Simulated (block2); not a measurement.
# DMRG/STO-3G run of S2 (sulfur dimer)

What is the vertical ionisation energy of S2 (sulfur dimer) at DMRG/STO-3G? 

The results are computed with block2 0.5.4.

2 further runs of the same task are left out: 2 set aside as unsound or not needed.

**What is known from experiment.**

Reference works put the equilibrium bond length of gaseous S₂ at 1.889 Å [7] and, rounded, 1.89 Å [8]. The harmonic stretching constant is 725.68 cm⁻¹ for ³²S₂ [7], with 725.6 cm⁻¹ also tabulated [8]; both are harmonic constants, not observed fundamentals. For dissociation into two sulfur atoms, compilations give 102.6 kcal/mol at 298 K [4], a figure that recurs as the S–S bond energy [5], and a D₀ of 4.38 eV [6]. D₀ is counted from the lowest vibrational level to ground-state atoms. A well depth calculated without spin-orbit coupling should therefore exceed it by about 0.09 eV, half from zero-point energy and half from the spin-orbit splitting of the atoms. The compiled enthalpy of formation of the gas is 30.80 ± 0.2 kcal/mol at 0 K [1] and 31.02 kcal/mol at 298.15 K, the latter relative to rhombic sulfur [2]; a third table has 129.03 kJ/mol [3], which falls between them. These enthalpies involve the solid element as well as the molecule, so the dissociation energy is the more direct comparison for a molecular calculation.

The first ionisation energy is compiled as 9.36 eV [9] and 9.4 eV [8], while a photoelectron value of 9.38 eV is quoted from earlier work [10]. The compiled electron affinity is 1.66 eV [11]. Double ionisation was measured by electron-ion coincidence spectroscopy on an effusive vapour from heated HgS, with ion selection used to exclude mercury contamination [10]. Spectra taken at photon energies of 40.81 and 90 eV were very similar and place vertical double ionisation at 27.3 ± 0.8 eV, leading to the ¹Σg⁺ state formed by removing the two outermost πg electrons [10]. By comparison with calculations, the next two dication states were assigned as 1 ³Σu⁺, a weak shoulder with an energy of 28.8 ± 0.8 eV, and 1 ³Δu, a stronger peak near 30.0 ± 0.8 eV [10]. In the charge-separated channel, which yields S⁺ + S⁺, the most prominent feature lies at 30.9 ± 0.8 eV and was identified as 1 ³Πg [10]. The error ranges of neighbouring dication states overlap.

Sources

[1] a printed reference work, on enthalpies of formation of small gas molecules
[2] a printed reference work, on heats and free energies of formation of compounds
[3] a printed reference work, on thermochemical and exergy tables of inorganic chemicals
[4] a printed reference work, on bond dissociation energies of gaseous molecules
[5] a printed reference work, on lone pairs, electronegativity and diatomic bond energies
[6] a printed reference work, on spectroscopic constants of diatomic molecules
[7] a printed reference work, on spectroscopic constants of diatomic molecules
[8] a printed reference work, on atomic polarizabilities and spectroscopic constants of diatomic molecules
[9] a printed reference work, on ionic radii, ionisation potentials and electron affinities
[10] "An experimental and theoretical characterization of the electronic structure of doubly ionised disulfur" (2022, doi:10.1038/s41598-022-16327-8)
[11] a printed reference work, on molecular dipole moments, polarizabilities and electron affinities

This is context; the session makes no direct comparison.

## 1. The structure to begin with

The species is S2 (2 atoms), meant as a triplet with charge 0. As SMILES, `S=S`. The bond length is the measured one.

Bond lengths: S1–S2 1.889 Å.

## 2. A single-point energy at DMRG/STO-3G

Input file integrals.py:

```python
from pyscf import ao2mo, cc, dft, gto, mcscf, mp, scf
from pyscf.tools import fcidump

geom = """
S
S 1 1.8892
"""
mol = gto.M(
    atom=geom,
    basis="sto-3g",
    spin=2,
    verbose=3,
)
print("nao                      = %d" % (mol.nao))
mf = scf.ROHF(mol)
mf.conv_tol = 1e-10
mf.max_cycle = 200
mf.kernel()
if not mf.converged:
    mf = mf.newton().run(mf.mo_coeff, mf.mo_occ)
print("reference energy         = %.10f" % (mf.e_tot))
ref = scf.UHF(mol).run(mf.make_rdm1(), conv_tol=1e-10)
pt = mp.MP2(ref, frozen=10).run()
mycc = cc.CCSD(ref, frozen=10)
mycc.max_cycle = 150
mycc.kernel()
print("MP2 total energy         = %.10f" % (pt.e_tot))
if mycc.converged:
    print(f"CCSD total energy        = {mycc.e_tot:.10f}")
    print("E(CCSD(T))               = %.10f" % (mycc.e_tot + mycc.ccsd_t()))
ks = dft.UKS(mol, xc="revpbe").set(conv_tol=1e-9, verbose=3).run(mf.make_rdm1())
if ks.converged:
    print("E(revPBE)                = %.8f" % (ks.e_tot))
ks = dft.UKS(mol, xc="bhandhlyp").set(conv_tol=1e-9, verbose=3).run(mf.make_rdm1())
if ks.converged:
    print("E(BHLYP)                 = %.8f" % (ks.e_tot))
ks = dft.UKS(mol, xc="m062x").set(conv_tol=1e-9, verbose=3).run(mf.make_rdm1())
if ks.converged:
    print(f"E(M06-2X)                = {ks.e_tot:.8f}")
occ_no, mo = mcscf.addons.make_natural_orbitals(mp.MP2(mf.to_uhf(), frozen=10).run())
mf.mo_coeff = mo
cas = mcscf.CASCI(mf, 8, 12)
h1, ecore = cas.get_h1eff()
fcidump.from_integrals("FCIDUMP", h1, cas.get_h2eff(), 8, 12, nuc=ecore, ms=2)
ci = mcscf.CASCI(mf, 8, (7, 5))
ci.fix_spin_(ss=2)
ci.fcisolver.conv_tol = 1e-10
ci.fcisolver.max_cycle = 200
ci.kernel()
print("E(FCI)                   = %.10f" % (ci.e_tot))
```

Input file block.conf:

```
sym c1
orbitals FCIDUMP
nelec 12
spin 2
irrep 1
occ 2 2 2 2 2 1 1 0
cbias 0.2
schedule
0 25 1E-09 1E-03
4 50 1E-09 1E-04
8 75 1E-09 1E-04
10 100 1E-09 1E-05
12 100 1E-10 0.0
end
maxiter 18
sweep_tol 1E-06
fiedler
mem 1g
num_thrds 1
prefix ./tmp
outputlevel 1
onepdm
```

Run with:

```console
$ python integrals.py && block2main block.conf
```

The log of the run:

```text
$ python integrals.py
[... 1 line left out ...]
converged SCF energy = -786.318664765362
[... 1 line left out ...]
converged SCF energy = -786.31972836631  <S^2> = 2.0031787  2S+1 = 3.0021184
[... 4 lines left out ...]
CCSD total energy        = -786.3879181573
[... 4 lines left out ...]
converged SCF energy = -787.541190390805  <S^2> = 2.0012031  2S+1 = 3.000802
[... 44 lines left out ...]
integral sym error =            0
[... 55 lines left out ...]
DMRG Energy = -786.389421928343381
[... 2 lines left out ...]
Build NPDM MPO | Nsites =     8 | Nmaxops =  2 | SymbolFree = T | Cutoff = 0.00e+00
 Site =     0 /     8 .. L =        4 R =        1 M =            0 Tmid = 0.000 T = 0.000
 Site =     1 /     8 .. L =        4 R =       15 M =           15 Tmid = 0.000 T = 0.000
 Site =     2 /     8 .. L =        4 R =       13 M =           13 Tmid = 0.000 T = 0.000
 Site =     3 /     8 .. L =        4 R =       11 M =           11 Tmid = 0.000 T = 0.000
 Site =     4 /     8 .. L =        4 R =        9 M =            9 Tmid = 0.000 T = 0.000
 Site =     5 /     8 .. L =        4 R =        7 M =            7 Tmid = 0.000 T = 0.000
 Site =     6 /     8 .. L =        4 R =        5 M =            5 Tmid = 0.000 T = 0.000
 Site =     7 /     8 .. L =        1 R =        4 M =            4 Tmid = 0.000 T = 0.000
Ttotal =      0.000

Expectation | Direction = backward | BRA bond dimension =   81 | KET bond dimension =   81
Time elapsed =      0.065
NPDM Sorting | Nsites =     8 | Nmaxops =  2 | DotSite = 2 | SymbolFree = T | Compressed = T | LowMem = F | Mem = 512 B
Ttotal =      0.000

DMRG OCC =   1.999 1.996 1.950 1.950 1.957 1.049 1.049 0.049
```

Run time: 11 s. Hardware: 1 thread of Intel Xeon at 2.50GHz (Skylake/Cascade Lake), shared host; peak memory 0.18 GiB.

## 3. The doublet cation: the energy at DMRG/STO-3G

Input file prepare.py:

```python
from pyscf import ao2mo, cc, dft, gto, mcscf, mp, scf
from pyscf.tools import fcidump

geom = """
S      0.000000     0.000000     0.000000
S      0.000000     0.000000     1.889200
"""
mol = gto.M(
    atom=geom,
    basis="sto-3g",
    charge=1,
    spin=1,
    verbose=3,
    max_memory=2000,
)
print("basis functions                = %d" % (mol.nao))
mf = scf.ROHF(mol)
mf.conv_tol = 1e-10
mf.max_cycle = 200
mf.kernel()
if not mf.converged:
    mf = mf.newton().run(mf.mo_coeff, mf.mo_occ)
print("SCF energy                     = %.10f" % (mf.e_tot))
# single-reference ladder for comparison
ref = scf.UHF(mol).run(mf.make_rdm1(), conv_tol=1e-10)
pt = mp.MP2(ref, frozen=10).run()
mycc = cc.CCSD(ref, frozen=10)
mycc.max_cycle = 150
mycc.kernel()
print(f"MP2 total energy               = {pt.e_tot:.10f}")
if mycc.converged:
    print("E(CCSD)                        = %.10f" % (mycc.e_tot))
    print(f"CCSD(T) total energy           = {mycc.e_tot + mycc.ccsd_t():.10f}")
# a few density functionals on the same geometry and basis
ks = dft.UKS(mol, xc="revpbe").set(conv_tol=1e-9, verbose=3).run(mf.make_rdm1())
if ks.converged:
    print(f"E(revPBE)                      = {ks.e_tot:.8f}")
ks = dft.UKS(mol, xc="bhandhlyp").set(conv_tol=1e-9, verbose=3).run(mf.make_rdm1())
if ks.converged:
    print(f"E(BHLYP)                       = {ks.e_tot:.8f}")
ks = dft.UKS(mol, xc="m062x").set(conv_tol=1e-9, verbose=3).run(mf.make_rdm1())
if ks.converged:
    print("E(M06-2X)                      = %.8f" % (ks.e_tot))
# natural orbitals of MP2 give a compact matrix product state
occ_no, mo = mcscf.addons.make_natural_orbitals(mp.MP2(mf.to_uhf(), frozen=10).run())
mf.mo_coeff = mo
# write the integrals of the correlated orbitals
cas = mcscf.CASCI(mf, 8, 11)
h1, ecore = cas.get_h1eff()
fcidump.from_integrals("FCIDUMP", h1, cas.get_h2eff(), 8, 11, nuc=ecore, ms=1)
# FCI check
ci = mcscf.CASCI(mf, 8, (6, 5))
ci.fix_spin_(ss=0.75)
ci.fcisolver.conv_tol = 1e-10
ci.fcisolver.max_cycle = 200
ci.kernel()
print("exact diagonalisation          = %.10f" % (ci.e_tot))
```

Input file dmrg.conf:

```
sym c1
orbitals FCIDUMP
nelec 11
spin 1
irrep 1
occ 2 2 2 2 2 1 0 0
cbias 0.3
schedule
0 12 1E-07 1E-03
4 25 1E-07 1E-04
7 50 1E-07 1E-04
9 100 1E-07 1E-05
12 100 1E-08 0.0
end
maxiter 18
sweep_tol 1E-07
gaopt default
mem 1g
num_thrds 1
prefix ./tmp
outputlevel 1
```

Run with:

```console
$ python prepare.py && block2main dmrg.conf
```

The log of the run:

```text
$ python prepare.py
basis functions                = 18
converged SCF energy = -786.075098801186
SCF energy                     = -786.0750988012
converged SCF energy = -786.075357919511  <S^2> = 0.75082774  2S+1 = 2.0008276
E(UMP2) = -786.205423343168  E_corr = -0.130065423656888
E(SCS-UMP2) = -786.199445178447  E_corr = -0.124087258936526
E(UCCSD) = -786.2006750516184  E_corr = -0.1253171321077882
MP2 total energy               = -786.2054233432
E(CCSD)                        = -786.2006750516
UCCSD(T) correction = -0.00140385137613746
CCSD(T) total energy           = -786.2020789030

WARN: HOMO -0.422152737824836 >= LUMO -0.451148318732298

WARN: HOMO -0.420212856752681 >= LUMO -0.455921905445382

WARN: HOMO -0.416706919898935 >= LUMO -0.425136331801067

WARN: HOMO -0.415977254427109 >= LUMO -0.418773543039149

SCF not converged.
SCF energy = -787.151898325827 after 50 cycles  <S^2> = 0.75006772  2S+1 = 2.0000677
converged SCF energy = -787.289027403753  <S^2> = 0.75029878  2S+1 = 2.0002988
[... 1 line left out ...]
converged SCF energy = -787.299246958153  <S^2> = 0.75011885  2S+1 = 2.0001188
[... 41 lines left out ...]
integral sym error =            0
[... 36 lines left out ...]
Sweep =    7 | Direction = backward | Bond dimension =   50 | Noise =  1.00e-04 | Dav threshold =  1.00e-07
Time elapsed =      1.467 | E =    -786.2058945937 | DE = -8.09e-08 | DW = 1.57962e-08

Sweep =    8 | Direction =  forward | Bond dimension =   50 | Noise =  1.00e-04 | Dav threshold =  1.00e-07
Time elapsed =      1.676 | E =    -786.2058945939 | DE = -2.02e-10 | DW = 3.44213e-08

Sweep =    9 | Direction = backward | Bond dimension =  100 | Noise =  1.00e-05 | Dav threshold =  1.00e-07
Time elapsed =      1.921 | E =    -786.2058945939 | DE = -2.49e-14 | DW = 3.46243e-14

Sweep =   10 | Direction =  forward | Bond dimension =  100 | Noise =  1.00e-05 | Dav threshold =  1.00e-07
Time elapsed =      2.108 | E =    -786.2058945939 | DE = 1.07e-14 | DW = 1.67955e-14

Sweep =   11 | Direction = backward | Bond dimension =  100 | Noise =  1.00e-05 | Dav threshold =  1.00e-07
Time elapsed =      2.307 | E =    -786.2058945939 | DE = 1.07e-14 | DW = 3.44272e-14

Sweep =   12 | Direction =  forward | Bond dimension =  100 | Noise =  0.00e+00 | Dav threshold =  1.00e-08
Time elapsed =      2.488 | E =    -786.2058946578 | DE = -6.38e-08 | DW = 2.14249e-14

Final canonical form =  LLLLLLLC 6
DMRG Energy = -786.205894657757881
```

Run time: 20 s. Hardware: 1 thread of Intel Xeon at 2.50GHz (Skylake/Cascade Lake), shared host; peak memory 0.18 GiB.

## 4. Outcome

Level: DMRG/STO-3G, 10 core orbitals frozen.

| quantity | value |
| --- | --- |
| run 1, DMRG/STO-3G: total energy | -786.38942 Eh |
| doublet cation: total energy | -786.20589 Eh |
| vertical ionisation energy (to the doublet cation) | 4.994 eV |

Removing an electron at fixed nuclei costs 4.99 eV (115 kcal/mol). In a minimal basis such a difference can be off by several eV, whatever the method.
